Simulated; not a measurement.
**AlN (P6_3mc): from the first guess to the electronic structure**

Aim: bring AlN (P6_3mc) to zero pressure, then compute its bands, density of states and charges.

Program: an electronic-structure code. Level of theory: DFT r²SCAN, scalar-relativistic, plane waves, PAW (the target; the first runs use scalar-relativistic PBE). These are calculated values, not measurements.

1 further run of the same task is left out (set aside as unsound or not needed).

**The experiment to reproduce.**

From a printed reference work, monograph, for a bulk crystal of AlN: lattice constant a 3.11197 ± 0.00002 Å.

From “Self-assembly of well-separated AlN nanowires directly on sputtered metallic TiN films”, 2019, arxiv:1910.07391, for a bulk crystal of AlN: lattice constant c 4.9808 Å; band gap 6.034 eV (an exciton energy, a little under the gap) at 10 K.

How close the calculation comes is told below.

**1. The starting structure**

Symmetry: P6_3mc, No. 186, hexagonal system. The conventional cell has a = 3.121 Å, b = 3.121 Å, c = 4.995 Å, α = 90.00°, β = 90.00°, γ = 120.00°. Around Al (site symmetry 3m) lie 4 N at 1.89 to 1.92 Å. N (site symmetry 3m) has 4 Al at 1.89 to 1.92 Å as nearest neighbours.

As a file:

```
Al N
1.0
     3.12134    0.00000    0.00000
    -1.56067    2.70316    0.00000
     0.00000    0.00000    4.99454
Al N
2 2
Direct
  0.33333 0.66667 0.00000
  0.66667 0.33333 0.50000
  0.33333 0.66667 0.38500
  0.66667 0.33333 0.88500
```

**2. Full relaxation (PBE, 8×8×4 mesh)**

The input, input.yaml:

```yaml
crystal:
  lattice:
    - [3.1213377828, 0.0, 0.0]
    - [-1.5606688914, 2.7031578137, 0.0]
    - [0.0, 0.0, 4.9945383275]
  atoms:
    - { symbol: Al, position: [0.3333333333, 0.6666666667, 0.0] }
    - { symbol: Al, position: [0.6666666667, 0.3333333333, 0.5] }
    - { symbol: "N", position: [0.3333333333, 0.6666666667, 0.385] }
    - { symbol: "N", position: [0.6666666667, 0.3333333333, 0.885] }
basis:
  ecutwfc: 420
  ecutrho_ratio: 4
kpoints:
  mp_grid: { grid: [8, 8, 4] }
hamiltonian:
  xc: pbe
scf:
  occupations: { method: gaussian, width: 0.05 }
output:
  forces: true
  stress: true
  eigenvalues: true
relax:
  f_tol: 0.03
  max_steps: 60
  cell: { stress_tol: 0.3 }
```

The run is started by

```console
> dft run input.yaml --threads 4 --pin off --max-ram 7168MiB --backend cpu --events-out ev --progress --plain --runs-dir out
```

Standard output:

```text
Warning: RAYON_NUM_THREADS=4 ignored (pool sized by the plan → 4); use --threads N
Engine: dft, x86_64-unknown-linux-gnu
Pseudopotentials: kind: paw
Pseudopotential: Al, paw, valence charge 3, recommended cutoff 420 eV (normal), Al.paw
Pseudopotential: N, paw, valence charge 5, recommended cutoff 420 eV (normal), N.paw
Functional definition: PBE
  parameter kappa = 0.804
  parameter beta = 0.06672455060314922
  exchange = pbe_x(kappa = kappa, mu = beta*pi^2/3)
  correlation = pbe_c(beta = beta)
Crystal: 4 atoms, lattice volume = 42.141 Å³
Basis set: ecut = 420 eV, 833 PW (Γ), exchange–correlation on 48×48×72 points (8 copies of the dense FFT grid, shifted against one another)
Bands: 12, of which v1, the nominal top of the filled ones, is band 8 counted from 1 (7 counted from 0)
Symmetry: 12 space group operations
Space group: P63mc (ITA 186), of the structure as read, at distance tolerance 3.5e-5 Å
k-points: 30 of 256 (time reversal used)
Non-local potential: Al, projectors of the file, l = 0: 2, l = 1: 2, l = 2: 1
Non-local potential: N, projectors of the file, l = 0: 2, l = 1: 2, l = 2: 1
PAW form: soft (Blöchl's): semilocal exchange-correlation on the pseudo side does not see the compensation charge
PAW one-centre angular grid: Al, 110 points (default); XC on 64 Gauss nodes
PAW one-centre angular grid: N, 110 points (default); XC on 64 Gauss nodes
Initial density: superposition of atomic densities (neutral atoms: chi_scale 0, normalization atom), corrected by the library's trained network
Initial wavefunctions: pseudopotential atomic-orbital guess
Functional: x = pbe(κ = 0.804, μ = 0.2195149727645171), c = pbe(β = 0.06672455060314922)
SCF iter   1: F=—  HF=-1848.502070 eV  |F-HF|=—  |Δ(HF+E_count)|=         —  Δρ=8.29e-4  dr2=1.36e-4  ethr=1.77e-3  ⟨swp⟩=5.4  Hψ=2321  notcnv=0
preconditioner: auto → none  [insulator: Δε(μ)=4.064 eV  Ē_g=13.067 eV  σ=0.050 eV  W_gap=1.00  n_scr=2 (ndim 8)  ℏωp=22.9 eV  f_vac=0.000  D(μ)=0.00/eV (n_scr^D=0)  ε∞_Penn≈4.1]
SCF iter   2: F=—  HF=-1848.502372 eV  |F-HF|=—  |Δ(HF+E_count)|=   3.02e-4  Δρ=4.02e-4  dr2=2.09e-5  ethr=8.50e-7  ⟨swp⟩=2.4  Hψ=825  notcnv=0
SCF iter   3: F=—  HF=-1848.502286 eV  |F-HF|=—  |Δ(HF+E_count)|=   8.53e-5  Δρ=6.84e-5  dr2=8.77e-7  ethr=1.31e-7  ⟨swp⟩=2.4  Hψ=588  notcnv=0
iter 4 did not close the SCF: its close was put off for the readings that it lacked (scf_convergence_deferred on its scf_iter line)
SCF iter   4: F=-1848.502288 eV  HF=-1848.502288 eV  |F-HF|=9.33e-9  |Δ(HF+E_count)|=   2.16e-6  Δρ=1.04e-5  dr2=2.01e-8  ethr=5.48e-9  ⟨swp⟩=2.0  Hψ=588  notcnv=0
iter 5 did not close the SCF: its close was put off for the readings that it lacked (scf_convergence_deferred on its scf_iter line)
SCF iter   5: F=-1848.502288 eV  HF=-1848.502288 eV  |F-HF|=9.95e-10  |Δ(HF+E_count)|=   1.19e-8  Δρ=2.60e-6  dr2=1.46e-9  ethr=1.26e-10  ⟨swp⟩=2.8  Hψ=649  notcnv=0
SCF iter   6: F=-1848.502288 eV  HF=-1848.502288 eV  |F-HF|=7.73e-12  |Δ(HF+E_count)|=  4.38e-10  Δρ=2.56e-7  dr2=1.17e-11  ethr=9.12e-12  ⟨swp⟩=1.9  Hψ=1090  notcnv=0
SCF 1 converged in 6 iterations: F = -1848.502288 eV  dr2 = 1.17e-11
relax step   1: F+E_penalty+E_count = -1848.50228844 eV  Δ(F+E_penalty+E_count) = +0.000e0 eV  max|allowed force component| = 1.797e-1 eV/Å  Δτ_max = 0.0000 Å  P = +2.007 GPa  Ω = 42.141 Å³  (6 SCF iters, dr2 threshold 1.00e-7 eV, accepted)
Crystal: 4 atoms, lattice volume = 42.359 Å³
Initial density: handed on by an earlier stage of this run
Initial wavefunctions: those handed on with the density
iter 1 solved again at ethr=4.59e-6 eV; its pass at ethr=3.10e-3 eV (dr2=7.35e-4 eV) is discarded
SCF iter   1: F=—  HF=-1848.505334 eV  |F-HF|=—  |Δ(HF+E_count)|=         —  Δρ=1.25e-3  dr2=7.53e-4  ethr=4.59e-6  ⟨swp⟩=1.0  Hψ=2180  notcnv=0
preconditioner: auto → none  [insulator: Δε(μ)=4.035 eV  Ē_g=13.020 eV  σ=0.050 eV  W_gap=1.00  n_scr=2 (ndim 8)  ℏωp=22.8 eV  f_vac=0.000  D(μ)=0.00/eV (n_scr^D=0)  ε∞_Penn≈4.1]
SCF iter   2: F=—  HF=-1848.505115 eV  |F-HF|=—  |Δ(HF+E_count)|=   2.19e-4  Δρ=2.47e-4  dr2=2.75e-5  ethr=4.59e-6  ⟨swp⟩=2.4  Hψ=546  notcnv=0
SCF iter   3: F=—  HF=-1848.504940 eV  |F-HF|=—  |Δ(HF+E_count)|=   1.75e-4  Δρ=9.02e-5  dr2=2.26e-6  ethr=1.72e-7  ⟨swp⟩=2.1  Hψ=586  notcnv=0
iter 4 did not close the SCF: its close was put off for the readings that it lacked (scf_convergence_deferred on its scf_iter line)
SCF iter   4: F=-1848.504940 eV  HF=-1848.504940 eV  |F-HF|=7.20e-10  |Δ(HF+E_count)|=   5.25e-8  Δρ=8.17e-6  dr2=1.57e-8  ethr=1.41e-8  ⟨swp⟩=2.0  Hψ=600  notcnv=0
iter 5 did not close the SCF: its close was put off for the readings that it lacked (scf_convergence_deferred on its scf_iter line)
SCF iter   5: F=-1848.504940 eV  HF=-1848.504940 eV  |F-HF|=7.97e-10  |Δ(HF+E_count)|=   3.33e-9  Δρ=1.97e-6  dr2=6.24e-10  ethr=9.83e-11  ⟨swp⟩=2.5  Hψ=569  notcnv=0
SCF iter   6: F=-1848.504940 eV  HF=-1848.504940 eV  |F-HF|=6.82e-13  |Δ(HF+E_count)|=  9.19e-10  Δρ=1.74e-7  dr2=9.04e-12  ethr=3.90e-12  ⟨swp⟩=1.0  Hψ=1047  notcnv=0
SCF 2 converged in 6 iterations: F = -1848.504940 eV  dr2 = 9.04e-12
relax step   2: F+E_penalty+E_count = -1848.50493987 eV  Δ(F+E_penalty+E_count) = -2.651e-3 eV  max|allowed force component| = 1.342e-1 eV/Å  Δτ_max = 0.0027 Å  P = +0.973 GPa  Ω = 42.359 Å³  energy of the carried Pulay correction = -6.736e-4 eV  (6 SCF iters, dr2 threshold 4.00e-7 eV, accepted)
Crystal: 4 atoms, lattice volume = 42.594 Å³
iter 1 solved again at ethr=7.14e-6 eV; its pass at ethr=3.10e-3 eV (dr2=1.14e-3 eV) is discarded
SCF iter   1: F=—  HF=-1848.506933 eV  |F-HF|=—  |Δ(HF+E_count)|=         —  Δρ=1.60e-3  dr2=1.19e-3  ethr=7.14e-6  ⟨swp⟩=1.0  Hψ=2243  notcnv=0
preconditioner: auto → none  [insulator: Δε(μ)=4.021 eV  Ē_g=12.975 eV  σ=0.050 eV  W_gap=1.00  n_scr=8 (ndim 8)  ℏωp=22.8 eV  f_vac=0.000  D(μ)=0.00/eV (n_scr^D=0)  ε∞_Penn≈4.1]
SCF iter   2: F=—  HF=-1848.506551 eV  |F-HF|=—  |Δ(HF+E_count)|=   3.83e-4  Δρ=3.91e-4  dr2=5.89e-5  ethr=7.14e-6  ⟨swp⟩=2.6  Hψ=569  notcnv=0
SCF iter   3: F=—  HF=-1848.506376 eV  |F-HF|=—  |Δ(HF+E_count)|=   1.74e-4  Δρ=1.18e-4  dr2=3.29e-6  ethr=3.68e-7  ⟨swp⟩=2.3  Hψ=584  notcnv=0
iter 4 did not close the SCF: its close was put off for the readings that it lacked (scf_convergence_deferred on its scf_iter line)
SCF iter   4: F=-1848.506376 eV  HF=-1848.506376 eV  |F-HF|=5.77e-9  |Δ(HF+E_count)|=   1.55e-7  Δρ=1.46e-5  dr2=5.02e-8  ethr=2.06e-8  ⟨swp⟩=2.0  Hψ=595  notcnv=0
iter 5 did not close the SCF: its close was put off for the readings that it lacked (scf_convergence_deferred on its scf_iter line)
SCF iter   5: F=-1848.506376 eV  HF=-1848.506376 eV  |F-HF|=1.27e-9  |Δ(HF+E_count)|=   1.47e-8  Δρ=2.50e-6  dr2=1.02e-9  ethr=3.14e-10  ⟨swp⟩=2.4  Hψ=600  notcnv=0
SCF iter   6: F=-1848.506376 eV  HF=-1848.506376 eV  |F-HF|=1.18e-11  |Δ(HF+E_count)|=   1.44e-9  Δρ=2.11e-7  dr2=1.05e-11  ethr=6.37e-12  ⟨swp⟩=1.0  Hψ=1074  notcnv=0
SCF 3 converged in 6 iterations: F = -1848.506376 eV  dr2 = 1.05e-11
relax step   3: F+E_penalty+E_count = -1848.50637650 eV  Δ(F+E_penalty+E_count) = -1.437e-3 eV  max|allowed force component| = 1.854e-2 eV/Å  Δτ_max = 0.0050 Å  P = -0.124 GPa  Ω = 42.594 Å³  energy of the carried Pulay correction = -1.395e-3 eV  (6 SCF iters, dr2 threshold 4.00e-7 eV, accepted)
Initial wavefunctions: pseudopotential atomic-orbital guess (no wavefunctions were taken with the density)
iter 1 solved again at ethr=1.15e-8 eV; its pass at ethr=3.10e-3 eV (dr2=1.84e-6 eV) is discarded
SCF iter   1: F=—  HF=-1848.508072 eV  |F-HF|=—  |Δ(HF+E_count)|=         —  Δρ=6.51e-5  dr2=2.53e-7  ethr=1.15e-8  ⟨swp⟩=3.0  Hψ=3363  notcnv=0
preconditioner: auto → none  [insulator: Δε(μ)=4.025 eV  Ē_g=12.982 eV  σ=0.050 eV  W_gap=1.00  n_scr=8 (ndim 8)  ℏωp=22.8 eV  f_vac=0.000  D(μ)=0.00/eV (n_scr^D=0)  ε∞_Penn≈4.1]
SCF iter   2: F=—  HF=-1848.507915 eV  |F-HF|=—  |Δ(HF+E_count)|=   1.57e-4  Δρ=3.10e-5  dr2=4.91e-8  ethr=1.58e-9  ⟨swp⟩=2.0  Hψ=600  notcnv=0
SCF iter   3: F=—  HF=-1848.507915 eV  |F-HF|=—  |Δ(HF+E_count)|=   2.71e-7  Δρ=5.16e-6  dr2=1.91e-9  ethr=3.07e-10  ⟨swp⟩=2.0  Hψ=600  notcnv=0
iter 4 did not close the SCF: its close was put off for the readings that it lacked (scf_convergence_deferred on its scf_iter line)
SCF iter   4: F=-1848.507915 eV  HF=-1848.507915 eV  |F-HF|=1.56e-10  |Δ(HF+E_count)|=   7.81e-9  Δρ=9.62e-7  dr2=1.23e-10  ethr=1.19e-11  ⟨swp⟩=2.0  Hψ=600  notcnv=0
iter 5 did not close the SCF: its close was put off for the readings that it lacked (scf_convergence_deferred on its scf_iter line)
SCF iter   5: F=-1848.507915 eV  HF=-1848.507915 eV  |F-HF|=6.14e-12  |Δ(HF+E_count)|=  1.64e-10  Δρ=2.52e-7  dr2=9.93e-12  ethr=1.00e-12  ⟨swp⟩=2.0  Hψ=597  notcnv=0
SCF iter   6: F=-1848.507915 eV  HF=-1848.507915 eV  |F-HF|=4.55e-13  |Δ(HF+E_count)|=  6.82e-12  Δρ=1.22e-8  dr2=2.51e-14  ethr=1.00e-12  ⟨swp⟩=1.2  Hψ=899  notcnv=0
SCF 4 converged in 6 iterations: F = -1848.507915 eV  dr2 = 2.51e-14
relax step   4: F+E_penalty+E_count = -1848.50791505 eV  Δ(F+E_penalty+E_count) = -1.539e-3 eV  max|allowed force component| = 1.857e-2 eV/Å  Δτ_max = 0.0000 Å  P = -0.062 GPa  Ω = 42.594 Å³  stress off target by 1.34e-1 GPa  SCF on the basis re-selected at this cell (its energy is not comparable with the rows above)  (6 SCF iters)
basis re-selected at this cell: Δ(F+E_penalty+E_count) = -1.539e-3 eV, ΔP = +0.062 GPa vs the last step (what re-selecting the basis moved, of the pressure what is left beyond the Pulay correction that the steps carried, after the strain that the cell walked since its last selection, with what the two solves' SCF thresholds leave and, on support functions, any second-order correction that the steps lacked; it is no measure of the basis error at this ecutwfc). This SCF's stress stands 1.34e-1 GPa from its target on what of the cell is left free (relax.cell.stress_tol is 3.00e-1 GPa) and its largest allowed force component is 1.86e-2 eV/Å (relax.f_tol is 3.00e-2 eV/Å): within both
SCF converged after 6 iterations
Free energy (F): -1848.507915 eV
Harris-Foulkes:  -1848.507915 eV  (|F-HF|=4.55e-13)
Internal energy: -1848.507915 eV  (E = F + TS)
E sigma→0 (E₀):  -1848.507915 eV
Fermi energy:    8.959320 eV
--- Per-component energies (eV) ---
  E_band       = 27.812010
  E_kinetic    = 317.291459
  E_local      = -451.667614  (includes V_loc(G=0)·N_el)
  E_nonlocal   = 110.498087
  E_hartree    = 156.660886
  E_xc         = -203.241325
  E_vxc        = -215.368814  (∫ρ·V_xc dr)
  E_paw        = -1190.062444  (= ΣΔE_a)
  E_vpaw       = -46.263074  (= ΣTr[D̂ρ^β])
  E_aug_tail   = 0.000195  (compensation charges beyond the density's cutoff)
  E_ewald      = -587.987161
  E_smearing   = -0.000000  (= −TS)
  E_closure    = 0.000000  (closes the sum)
  Σ components = -1848.507915   (vs F -1848.507915, Δ=0.00e0)
--- Forces (eV/Å), atoms counted from 1 ---
  atom   1  Al     0.00000000    -0.00000000     0.01856259
  atom   2  Al     0.00000000     0.00000000     0.01856259
  atom   3  N     -0.00000000     0.00000000    -0.01858495
  atom   4  N      0.00000000    -0.00000000    -0.01858495
  max |Σ_I F_I| component: 4.47e-5 eV/Å
--- Stress (GPa, compression-positive) ---
       -0.026452       0.000000       0.000000
        0.000000      -0.026452       0.000000
        0.000000       0.000000      -0.133544
  P = ⅓ Tr σ = -0.0621 GPa (-0.621 kbar)
--- Band table (eV; the first three rows and the last of 30) ---
  k-point 0: bands = ["-8.1134", "-6.0355", "1.0484", "6.0943", "6.0943", "6.7344", "6.7344", "6.9469", "10.9718", "13.4487", "17.3963", "17.9696"]
  k-point 1: bands = ["-7.8827", "-6.4511", "1.8243", "5.7430", "6.1831", "6.1831", "6.6361", "6.6361", "11.9433", "13.5634", "17.0648", "17.9419"]
  k-point 2: bands = ["-7.2501", "-7.2501", "3.6481", "3.6481", "6.4052", "6.4052", "6.4052", "6.4052", "13.2453", "13.2453", "17.1150", "17.1150"]
  k-point 29: bands = ["-5.6828", "-5.6828", "1.9888", "1.9888", "3.5151", "3.5151", "6.1207", "6.1207", "13.7293", "13.7293", "15.2933", "15.2933"]
--- Relaxed structure (3 steps of the walk, 3 accepted, 1 SCFs on fresh bases) ---
  F+E_penalty+E_count = -1848.50791505 eV   max|allowed force component| = 1.857e-2 eV/Å   (the final SCF, on the basis selected at the relaxed cell)
  cell:  # Å, volume = 42.5942 Å³
    - [3.1308729308251007, 0.0, 2.879127058298868e-35]
    - [-1.5654364654125503, 2.7114154941155766, -1.439563529149434e-35]
    - [4.6069702938425694e-35, 0.0, 5.017515962134383]
  atoms:
    - { symbol: Al, position: [0.33333333333333337, 0.6666666666666667, 0.0015478937885216532] }
    - { symbol: Al, position: [0.6666666666666666, 0.33333333333333337, 0.5015478937885217] }
    - { symbol: N, position: [0.33333333333333337, 0.6666666666666667, 0.3834521062114784] }
    - { symbol: N, position: [0.6666666666666666, 0.33333333333333337, 0.8834521062114786] }
```

Run time: 4.3 s. Hardware: 4 threads of Intel Xeon Platinum 8259CL at 2.50GHz (Skylake/Cascade Lake), shared host; peak memory 0.38 GiB.

How the relaxation went:

| step | energy from step 1 (meV/atom) | largest force component (eV/Å) | pressure (GPa) | volume (Å³/atom) |
| --- | --- | --- | --- | --- |
| 1 | 0.0 | 0.180 | 2.01 | 10.535 |
| 2 | -0.7 | 0.134 | 0.97 | 10.590 |
| 3 | -1.0 | 0.019 | -0.12 | 10.649 |
| 4 | -1.4 | 0.019 | -0.06 | 10.649 |

Step 1 is the start. Step 4 repeats the geometry before it on a plane-wave basis chosen anew for the final cell, which shifts the energy by -0.4 meV/atom.

This gives: volume 10.649 Å³/atom, pressure -0.06 GPa, mesh gap 4.02 eV.

(Part 1 of 4 ends here.)
